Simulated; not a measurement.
# MnCl2: further runs on the relaxed cell, part 2 of 4

Aim: for MnCl2, see whether it has a gap, which orbitals make up the states near it and how charge is shared and see how the gap depends on the functional.

DFT PBE+D3(BJ), scalar-relativistic, plane waves, PAW. Steps at another level of theory say so in their titles or inputs.

### 3 Level of theory: r2SCAN

The COD entry's cell or inner coordinates are ideal or old and differ from later refinements, so a difference from it is no clean test against experiment.

input.yaml

```yaml
crystal:
  lattice:
    - [1.830288791, 1.0567177262, 5.8190612679]
    - [-1.830288791, 1.0567177262, 5.8190612679]
    - [0.0, -2.1134354524, 5.8190612679]
  atoms:
    - { symbol: Mn, position: [0.0, 0.0, 0.0], spin: 4.0 }
    - { symbol: Cl, position: [0.2537277762, 0.2537277762, 0.2537277762] }
    - { symbol: Cl, position: [0.7462722238, 0.7462722238, 0.7462722238] }
basis:
  ecutwfc: 500
kpoints:
  mp_grid: { grid: [9, 9, 9] }
  band_path:
    path:
      - [[0.0, 0.0, 0.0], [0.5, 0.5, 0.5], [0.81134862, 0.18865138, 0.5]]
      - [[0.5, -0.18865138, 0.18865138], [0.5, 0.0, 0.0], [0.0, 0.0, 0.0], [0.34432569, -0.34432569, 0.0]]
      - [[0.65567431, 0.0, 0.34432569], [0.5, 0.0, 0.5], [0.0, 0.0, 0.0]]
    npoints: 14
hamiltonian:
  xc: r2scan
scf:
  occupations: { method: gaussian, width: 0.02 }
output:
  forces: true
  stress: true
  eigenvalues: true
  populations: true
  dos: { projected: true, de: 0.02, nscf_kmesh: { grid: [14, 14, 14] } }
  bader: true
magnetization:
  spin_polarized: true
```

Output:

```text
Warning: RAYON_NUM_THREADS=1 ignored (pool sized by the plan → 1); use --threads N
basis.fft_grid_basis auto: the FFT boxes are laid along the combinations [[1, 0, -1], [0, 1, -1], [0, 0, 1]] of the cell's own vectors, 3.661, 3.661 and 6.191 Å long. The dense box has 27×27×48 points. Along the cell's own vectors, as sized, it would have 48×48×48, 3.16 times as many. Of the 12 symmetry operations that the crystal satisfies within crystal.symmetry.tolerance (time reversal apart; of a slab, those that keep its plane) the dense box along the cell's own vectors carries 12, and the one as laid loses 8 of those. basis.fft_grid_basis: typed keeps the cell's own vectors: state it where this run's energies or levels are differenced outside the engine with another run's, or held beside a run that keeps those vectors.
Engine: dft, x86_64-unknown-linux-gnu
Pseudopotentials: kind: paw
Pseudopotential: Mn, paw, valence charge 15, recommended cutoff 500 eV (meta_gga), Mn.paw
Pseudopotential: Cl, paw, valence charge 7, recommended cutoff 500 eV (meta_gga), Cl.paw
Functional definition: r2SCAN
  parameter k0 = 0.174
  parameter k1 = 0.065
  parameter a1 = 4.9479
  exchange = r2scan_x(k0 = k0, k1 = k1, a1 = a1)
  correlation = r2scan_c
Crystal: 3 atoms, lattice volume = 67.528 Å³
Basis set: ecut = 500 eV, 1725 PW (Γ), FFT grids on a1−a3, a2−a3, a3, exchange–correlation on 108×108×192 points (64 copies of the dense FFT grid, shifted against one another)
Bands: 21, of which v1, the nominal top of the filled ones, is band 15 counted from 1 (14 counted from 0)
Symmetry: 12 space group operations
Space group: R-3m (ITA 166), of the structure as read, at distance tolerance 4.1e-5 Å
Magnetic group: BNS 166.97 (UNI 1327), of the structure as read, at distance tolerance 4.1e-5 Å
k-points: 85 of 729
Non-local potential: Mn, projectors of the file, l = 0: 3, l = 1: 2, l = 2: 3, l = 3: 1
Non-local potential: Cl, projectors of the file, l = 0: 2, l = 1: 2, l = 2: 2
PAW form: soft (Blöchl's): semilocal exchange-correlation on the pseudo side does not see the compensation charge
PAW frozen core: Mn, regenerated for the run's functional (the file was generated under x = pbe(κ = 0.804, μ = 0.2195149727645171), c = pbe(β = 0.06672455060314922))
PAW frozen core: Cl, regenerated for the run's functional (the file was generated under x = pbe(κ = 0.804, μ = 0.2195149727645171), c = pbe(β = 0.06672455060314922))
PAW one-centre angular grid: Mn, 590 points (default); XC on 160 Gauss nodes
PAW one-centre angular grid: Cl, 302 points (default); XC on 160 Gauss nodes
Initial density: superposition of atomic densities (chi_scale 0.1, normalization cell, long waves kept (reshape's long-wave potential 0.21 eV rms))
Starting moments: Σ|m| = 4 μB on 1 of 3 sites
Initial wavefunctions: pseudopotential atomic-orbital guess
Functional: x = r2scan, c = r2scan; τ floored in thin density (d = 2e-4 eV/Å³)
SCF iter   1: F=—  HF=-6078.487487 eV  |F-HF|=—  |Δ(HF+E_count)|=         —  Δρ=1.13e-1 (↑1.13e-1 ↓4.92e-2)  dr2=2.05e1  dr2_τ=5.43e-2  dr2_m=1.02e0  M=4.999 μB ∫|m|=4.999 μB  β_m=1.00  ethr=3.10e-3  ⟨swp⟩=6.1  Hψ=17163  notcnv=0
Mixer restart at iter 1: flushing history
preconditioner: auto → none  [insulator: Δε(μ)=0.050 eV  Ē_g=10.581 eV  σ=0.020 eV  W_gap=0.92  n_scr=16 (ndim 8)  ℏωp=20.7 eV  f_vac=0.054  D(μ)=0.11/eV (n_scr^D=0)  ε∞_Penn≈4.8]
SCF iter   2: F=—  HF=-6075.176847 eV  |F-HF|=—  |Δ(HF+E_count)|=    3.31e0  Δρ=1.64e-2 (↑1.26e-2 ↓1.64e-2)  dr2=3.51e-1  dr2_τ=4.87e-2  dr2_m=5.17e-2  M=5.000 μB ∫|m|=5.000 μB  β_m=1.00  ethr=3.10e-3  ⟨swp⟩=4.0  Hψ=9763  notcnv=0  defer=299  κ⁻¹=1.0e0(r=1)
SCF iter   3: F=—  HF=-6075.471122 eV  |F-HF|=—  |Δ(HF+E_count)|=   2.94e-1  Δρ=7.37e-3 (↑6.62e-3 ↓7.37e-3)  dr2=7.71e-2  dr2_τ=1.74e-3  dr2_m=3.16e-3  M=5.000 μB ∫|m|=5.001 μB  β_m=1.00  ethr=1.21e-3  ⟨swp⟩=3.4  Hψ=7655  notcnv=0  defer=306  κ⁻¹=4.4e-3(r=2)
SCF iter   4: F=—  HF=-6075.644960 eV  |F-HF|=—  |Δ(HF+E_count)|=         —  Δρ=4.02e-3 (↑4.02e-3 ↓3.66e-3)  dr2=2.83e-2  dr2_τ=6.79e-4  dr2_m=2.83e-4  M=5.000 μB ∫|m|=5.001 μB  β_m=1.00  ethr=2.66e-4  ⟨swp⟩=2.5  Hψ=7141  notcnv=0  defer=307
Mixer restart at iter 4: flushing history
SCF iter   5: F=—  HF=-6075.738554 eV  |F-HF|=—  |Δ(HF+E_count)|=   9.36e-2  Δρ=2.51e-3 (↑2.51e-3 ↓2.47e-3)  dr2=7.39e-3  dr2_τ=2.51e-4  dr2_m=6.85e-5  M=5.000 μB ∫|m|=5.001 μB  β_m=1.00  ethr=9.77e-5  ⟨swp⟩=2.9  Hψ=6995  notcnv=0  defer=306  κ⁻¹=1.0e0(r=1)
SCF iter   6: F=—  HF=-6075.804639 eV  |F-HF|=—  |Δ(HF+E_count)|=   6.61e-2  Δρ=1.80e-3 (↑1.78e-3 ↓1.80e-3)  dr2=4.37e-3  dr2_τ=1.08e-4  dr2_m=1.24e-4  M=5.000 μB ∫|m|=5.001 μB  β_m=1.00  ethr=2.55e-5  ⟨swp⟩=2.2  Hψ=6994  notcnv=0  defer=306  κ⁻¹=3.2e-2(r=2)
SCF iter   7: F=—  HF=-6075.870512 eV  |F-HF|=—  |Δ(HF+E_count)|=   6.59e-2  Δρ=5.69e-4 (↑5.69e-4 ↓5.10e-4)  dr2=7.07e-4  dr2_τ=1.23e-5  dr2_m=8.43e-6  M=5.000 μB ∫|m|=5.001 μB  β_m=1.00  ethr=1.51e-5  ⟨swp⟩=2.8  Hψ=7110  notcnv=0  defer=306  κ⁻¹=8.1e-3(r=3)
SCF iter   8: F=—  HF=-6075.875542 eV  |F-HF|=—  |Δ(HF+E_count)|=   5.03e-3  Δρ=2.18e-4 (↑1.94e-4 ↓2.18e-4)  dr2=1.02e-4  dr2_τ=2.24e-6  dr2_m=1.17e-6  M=5.000 μB ∫|m|=5.001 μB  β_m=1.00  ethr=2.44e-6  ⟨swp⟩=2.0  Hψ=6992  notcnv=0  defer=306  κ⁻¹=3.0e-3(r=4)
SCF iter   9: F=—  HF=-6075.875579 eV  |F-HF|=—  |Δ(HF+E_count)|=   3.68e-5  Δρ=9.68e-5 (↑8.20e-5 ↓9.68e-5)  dr2=1.50e-5  dr2_τ=2.12e-7  dr2_m=3.20e-7  M=5.000 μB ∫|m|=5.001 μB  β_m=1.00  ethr=3.52e-7  ⟨swp⟩=2.0  Hψ=6455  notcnv=0  defer=306  κ⁻¹=3.2e-4(r=5)
SCF iter  10: F=—  HF=-6075.875605 eV  |F-HF|=—  |Δ(HF+E_count)|=   2.61e-5  Δρ=2.86e-5 (↑2.86e-5 ↓2.81e-5)  dr2=1.34e-6  dr2_τ=2.72e-8  dr2_m=2.89e-8  M=5.000 μB ∫|m|=5.001 μB  β_m=1.00  ethr=5.18e-8  ⟨swp⟩=2.0  Hψ=5360  notcnv=0  defer=306  κ⁻¹=8.3e-5(r=6)
SCF iter  11: F=—  HF=-6075.875606 eV  |F-HF|=—  |Δ(HF+E_count)|=   1.33e-6  Δρ=9.90e-6 (↑9.20e-6 ↓9.90e-6)  dr2=9.53e-8  dr2_τ=2.63e-9  dr2_m=2.33e-9  M=5.000 μB ∫|m|=5.001 μB  β_m=1.00  ethr=4.62e-9  ⟨swp⟩=2.1  Hψ=5789  notcnv=0  defer=306  κ⁻¹=3.7e-6(r=7)
SCF iter  12: F=—  HF=-6075.875607 eV  |F-HF|=—  |Δ(HF+E_count)|=   9.26e-7  Δρ=3.81e-6 (↑3.37e-6 ↓3.81e-6)  dr2=1.17e-8  dr2_τ=6.14e-10  dr2_m=2.65e-10  M=5.000 μB ∫|m|=5.001 μB  β_m=1.00  ethr=3.29e-10  ⟨swp⟩=2.0  Hψ=5917  notcnv=0  defer=306  κ⁻¹=3.0e-7(r=8)
SCF iter  13: F=-6075.875607 eV  HF=-6075.875607 eV  |F-HF|=9.76e-9  |Δ(HF+E_count)|=   2.15e-7  Δρ=1.11e-6 (↑1.11e-6 ↓1.04e-6)  dr2=2.69e-9  dr2_τ=8.45e-11  dr2_m=4.52e-11  M=5.000 μB ∫|m|=5.001 μB  ethr=4.05e-11  ⟨swp⟩=5.5  Hψ=16040  notcnv=0
SCF 1 converged in 13 iterations: F = -6075.875607 eV  dr2 = 2.69e-9
the search or the solves at the SCF's close seem to have found levels that the self-consistency loop had missed (the run counts 1). By its estimate they hold under 1e-12 electrons; where the run keeps them, the occupations were computed again with them
this state was not tested for a lower state beside it, because the mixer in use, unlike msr1, does not test its closes by its own steps (another_mixer; see scf.mixing.algorithm and scf.lower_state_search)
NSCF: frozen V_eff on 101 k-points
NSCF: frozen V_eff on 288 k-points
SCF converged after 13 iterations
Magnetization: 5.0000 μB (17.0000 up, 12.0000 down)
Absolute magnetization: 5.0008 μB (∫|ρ↑−ρ↓|, with the PAW one-centre terms)
Spin contamination: 0.0066 ħ² per cell (⟨S²⟩ above its minimum at these occupations)
Per-site moments (μB) at R_I (Å): [(4.450604337957358, 1.0433758798443504), (0.10287355389494014, 1.0433758798443507), (0.10287355389493966, 1.0433758798443504)]
Free energy (F): -6075.875607 eV
Harris-Foulkes:  -6075.875607 eV  (|F-HF|=9.76e-9)
Internal energy: -6075.875607 eV  (E = F + TS)
E sigma→0 (E₀):  -6075.875607 eV
Fermi energy:    5.937660 eV
--- Per-component energies (eV) ---
  E_band       = -430.701786
  E_kinetic    = 620.264571
  E_local      = -3587.881203  (includes V_loc(G=0)·N_el)
  E_nonlocal   = 314.164518
  E_hartree    = 1471.980892
  E_xc         = -314.648233
  E_vxc        = -425.552392  (∫ρ·V_xc dr)
  E_paw        = -2653.146904  (= ΣΔE_a)
  E_vpaw       = -320.329946  (= ΣTr[D̂ρ^β])
  E_aug_tail   = 0.000070  (compensation charges beyond the density's cutoff)
  E_vtau       = 24.673377  (kinetic-family band-sum trace: ∫τ·v_τ [+ j·A + Jᵃ·Aᵃ] dr)
  E_ewald      = -1926.053462
  E_core_change = -0.555857  (= ΣΔE_core)
  E_smearing   = -0.000000  (= −TS)
  E_closure    = -0.000000  (closes the sum)
  Σ components = -6075.875607   (vs F -6075.875607, Δ=0.00e0)
--- Forces (eV/Å), atoms counted from 1 ---
  atom   1  Mn     0.00000000     0.00000000     0.00000000
  atom   2  Cl     0.00000000    -0.00000000     0.00750572
  atom   3  Cl     0.00000000     0.00000000    -0.00750572
  max |Σ_I F_I| component: 0.00e0 eV/Å
--- Stress (GPa, compression-positive) ---
        1.116205       0.000000       0.000000
        0.000000       1.116205       0.000000
        0.000000       0.000000       0.921597
  P = ⅓ Tr σ = 1.0513 GPa (10.513 kbar)
--- Band table (eV; the first three rows and the last of 170) ---
  k-point 0 ↑: bands = ["-79.6751", "-47.1738", "-47.1648", "-47.1648", "-11.5417", "-10.6919", "-0.7404", "0.4110", "0.4110", "2.2781", "2.2781", "2.5821", "2.5821", "2.7470", "2.8791", "4.5033", "4.5033", "8.7691", "10.4414", "13.6449", "13.6449"]
  k-point 1 ↑: bands = ["-79.6750", "-47.1737", "-47.1656", "-47.1650", "-11.4717", "-10.6798", "-0.6219", "0.3374", "0.4412", "1.8084", "2.0221", "2.4782", "2.7726", "2.7842", "2.9299", "4.3232", "4.4448", "9.2532", "10.9311", "13.0762", "13.9144"]
  k-point 2 ↑: bands = ["-79.6749", "-47.1734", "-47.1675", "-47.1655", "-11.2832", "-10.6532", "-0.3254", "0.2008", "0.5073", "0.9073", "1.7240", "2.3431", "2.5207", "2.8721", "2.9800", "4.1218", "4.3541", "10.2304", "11.6368", "12.7748", "14.4968"]
  k-point 84 ↓: bands = ["-73.2640", "-40.7873", "-40.7846", "-40.7837", "-11.1286", "-10.6866", "0.6399", "1.2924", "1.7948", "2.1858", "2.3746", "2.5439", "7.7823", "7.9356", "8.1191", "8.7754", "8.9205", "11.6244", "11.8297", "14.4205", "14.7570"]
--- Löwdin populations: 3 sites ---
  site symbol       q [e]    m [muB]
     0     Mn     13.7810     4.7034
     1     Cl      7.5388     0.1370
     2     Cl      7.5388     0.1370
  spilling = 0.004875 (of n_electrons = 29.000000)
--- Bader charges: 3 sites ---
  site symbol  charge [e]  shift [e]    m [muB]
     0     Mn      1.4274     0.0014     4.6238
     1     Cl     -0.7137     0.0007     0.1881
     2     Cl     -0.7137     0.0007     0.1881
  estimated error of the sums over rays = 3.9e-4 e
```

Wall time 92 s (1 thread of an x86-64 CPU, shared host); peak memory 0.84 GiB.

By site:

```csv
atom,moment in the atom's sphere (μB),Löwdin electrons,Bader charge (e),Bader volume (Å³)
Mn1,4.45,13.78,+1.43,11.1
Cl2,0.10,7.54,-0.71,28.1
Cl3,0.10,7.54,-0.71,28.1
```

From bands.tsv, the levels nearest the gap at the path's corners, in eV from the valence-band top:

```
point  band 14 up  band 15 up  band 16 up  band 17 up  band 13 dn  band 14 dn  band 15 dn  band 16 dn
    Γ       -1.82       -1.69       -0.07       -0.07        3.25        3.25        3.56        4.33
    T       -2.09       -1.72        0.00        0.00        3.25        3.25        3.45        4.36
   H2       -1.78       -1.73       -0.45       -0.35        3.49        3.67        3.81        4.43
   H0       -1.78       -1.73       -0.45       -0.35        3.49        3.67        3.81        4.43
    L       -2.03       -1.83       -0.39       -0.20        2.91        3.88        3.92        4.45
    Γ       -1.82       -1.69       -0.07       -0.07        3.25        3.25        3.56        4.33
   S0       -1.75       -1.75       -0.44       -0.37        3.51        3.73        3.75        4.41
   S2       -1.75       -1.75       -0.44       -0.37        3.51        3.73        3.75        4.41
    F       -2.03       -1.86       -0.06       -0.05        2.72        3.90        3.92        4.54
    Γ       -1.82       -1.69       -0.07       -0.07        3.25        3.25        3.56        4.33
```

Highest filled and lowest empty level along the path:

```
distance (1/Å)  highest filled (eV)  lowest empty (eV)
          0.00                -0.07               3.25
          0.15                -0.05               3.25
          0.31                -0.02               3.25
          0.46                 0.00               3.25
          0.69                -0.02               3.25
          1.00                -0.20               3.27
          1.30                -0.33               3.34
          1.61                -0.35               3.49
          1.75                -0.35               3.56
          1.93                -0.35               3.31
          2.12                -0.27               3.01
          2.33                -0.21               2.92
          2.62                -0.23               3.02
          2.90                -0.19               3.18
          3.19                -0.07               3.25
          3.52                -0.17               3.26
          3.85                -0.19               3.40
          4.19                -0.18               3.52
          4.45                -0.37               3.51
          4.60                -0.28               3.26
          4.75                -0.14               2.96
          4.90                -0.06               2.75
          5.13                -0.07               2.77
          5.43                -0.16               3.01
          5.73                -0.15               3.21
          6.03                -0.07               3.25
```

States per cell in windows of 1 eV, from dos.tsv and pdos.tsv (zero at the valence-band top):

```csv
from,to,total,Mn 4s,Mn 3d,Cl 3p
-5,-4,3.90,0.19,0.67,2.96
-4,-3,3.47,0.03,0.74,2.64
-3,-2,4.83,0.02,1.26,3.50
-2,-1,2.36,0.01,1.53,0.80
-1,0,1.98,0.00,0.99,0.96
0,1,0.02,0.00,0.01,0.01
1,2,0.00,0.00,0.00,0.00
2,3,0.19,0.00,0.17,0.01
3,4,2.78,0.01,2.60,0.07
4,5,2.06,0.02,1.72,0.23
5,6,0.55,0.33,0.00,0.10
6,7,0.98,0.39,0.00,0.12
7,8,1.86,0.46,0.02,0.12
```

Below -5 eV lie 12 or so more states.

### 4 Seeking the band edges over the whole zone (r2SCAN)

input.yaml

```yaml
crystal:
  lattice:
    - [1.830288791, 1.0567177262, 5.8190612679]
    - [-1.830288791, 1.0567177262, 5.8190612679]
    - [0.0, -2.1134354524, 5.8190612679]
  atoms:
    - { symbol: Mn, position: [0.0, 0.0, 0.0], spin: 4.0 }
    - { symbol: Cl, position: [0.2537277762, 0.2537277762, 0.2537277762] }
    - { symbol: Cl, position: [0.7462722238, 0.7462722238, 0.7462722238] }
basis:
  ecutwfc: 500
kpoints:
  mp_grid: { grid: [9, 9, 9] }
  band_path: { path: [VBM, CBM], npoints: 2 }
hamiltonian:
  xc: r2scan
scf:
  occupations: { method: gaussian, width: 0.02 }
output:
  forces: false
  stress: false
  eigenvalues: true
  populations: true
magnetization:
  spin_polarized: true
checkpoint:
  read: start.run
  write: ck
  compress: false
  write_wavefunctions: false
  write_every: 100000
```

Output (excerpt; [...] marks lines left out):

```text
[...]
SCF converged after 2 iterations
Magnetization: 5.0000 μB (17.0000 up, 12.0000 down)
Absolute magnetization: 5.0008 μB (∫|ρ↑−ρ↓|, with the PAW one-centre terms)
Spin contamination: 0.0066 ħ² per cell (⟨S²⟩ above its minimum at these occupations)
Per-site moments (μB) at R_I (Å): [(4.450605914394879, 1.0433758798443504), (0.10287216405525977, 1.0433758798443507), (0.10287216405525884, 1.0433758798443504)]
[...]
  k-point 0 ↑: bands = ["-79.6750", "-47.1738", "-47.1648", "-47.1648", "-11.5417", "-10.6919", "-0.7404", "0.4110", "0.4110", "2.2782", "2.2782", "2.5821", "2.5821", "2.7470", "2.8791", "4.5033", "4.5033", "8.7691", "10.4414", "13.6450", "13.6450"]
[...]
--- Löwdin populations: 3 sites ---
  site symbol       q [e]    m [muB]
     0     Mn     13.7810     4.7034
     1     Cl      7.5388     0.1370
     2     Cl      7.5388     0.1370
  spilling = 0.004875 (of n_electrons = 29.000000)
```

Wall time 26 s (1 thread of an x86-64 CPU, shared host); peak memory 0.64 GiB.

[end of part 2 of 4]
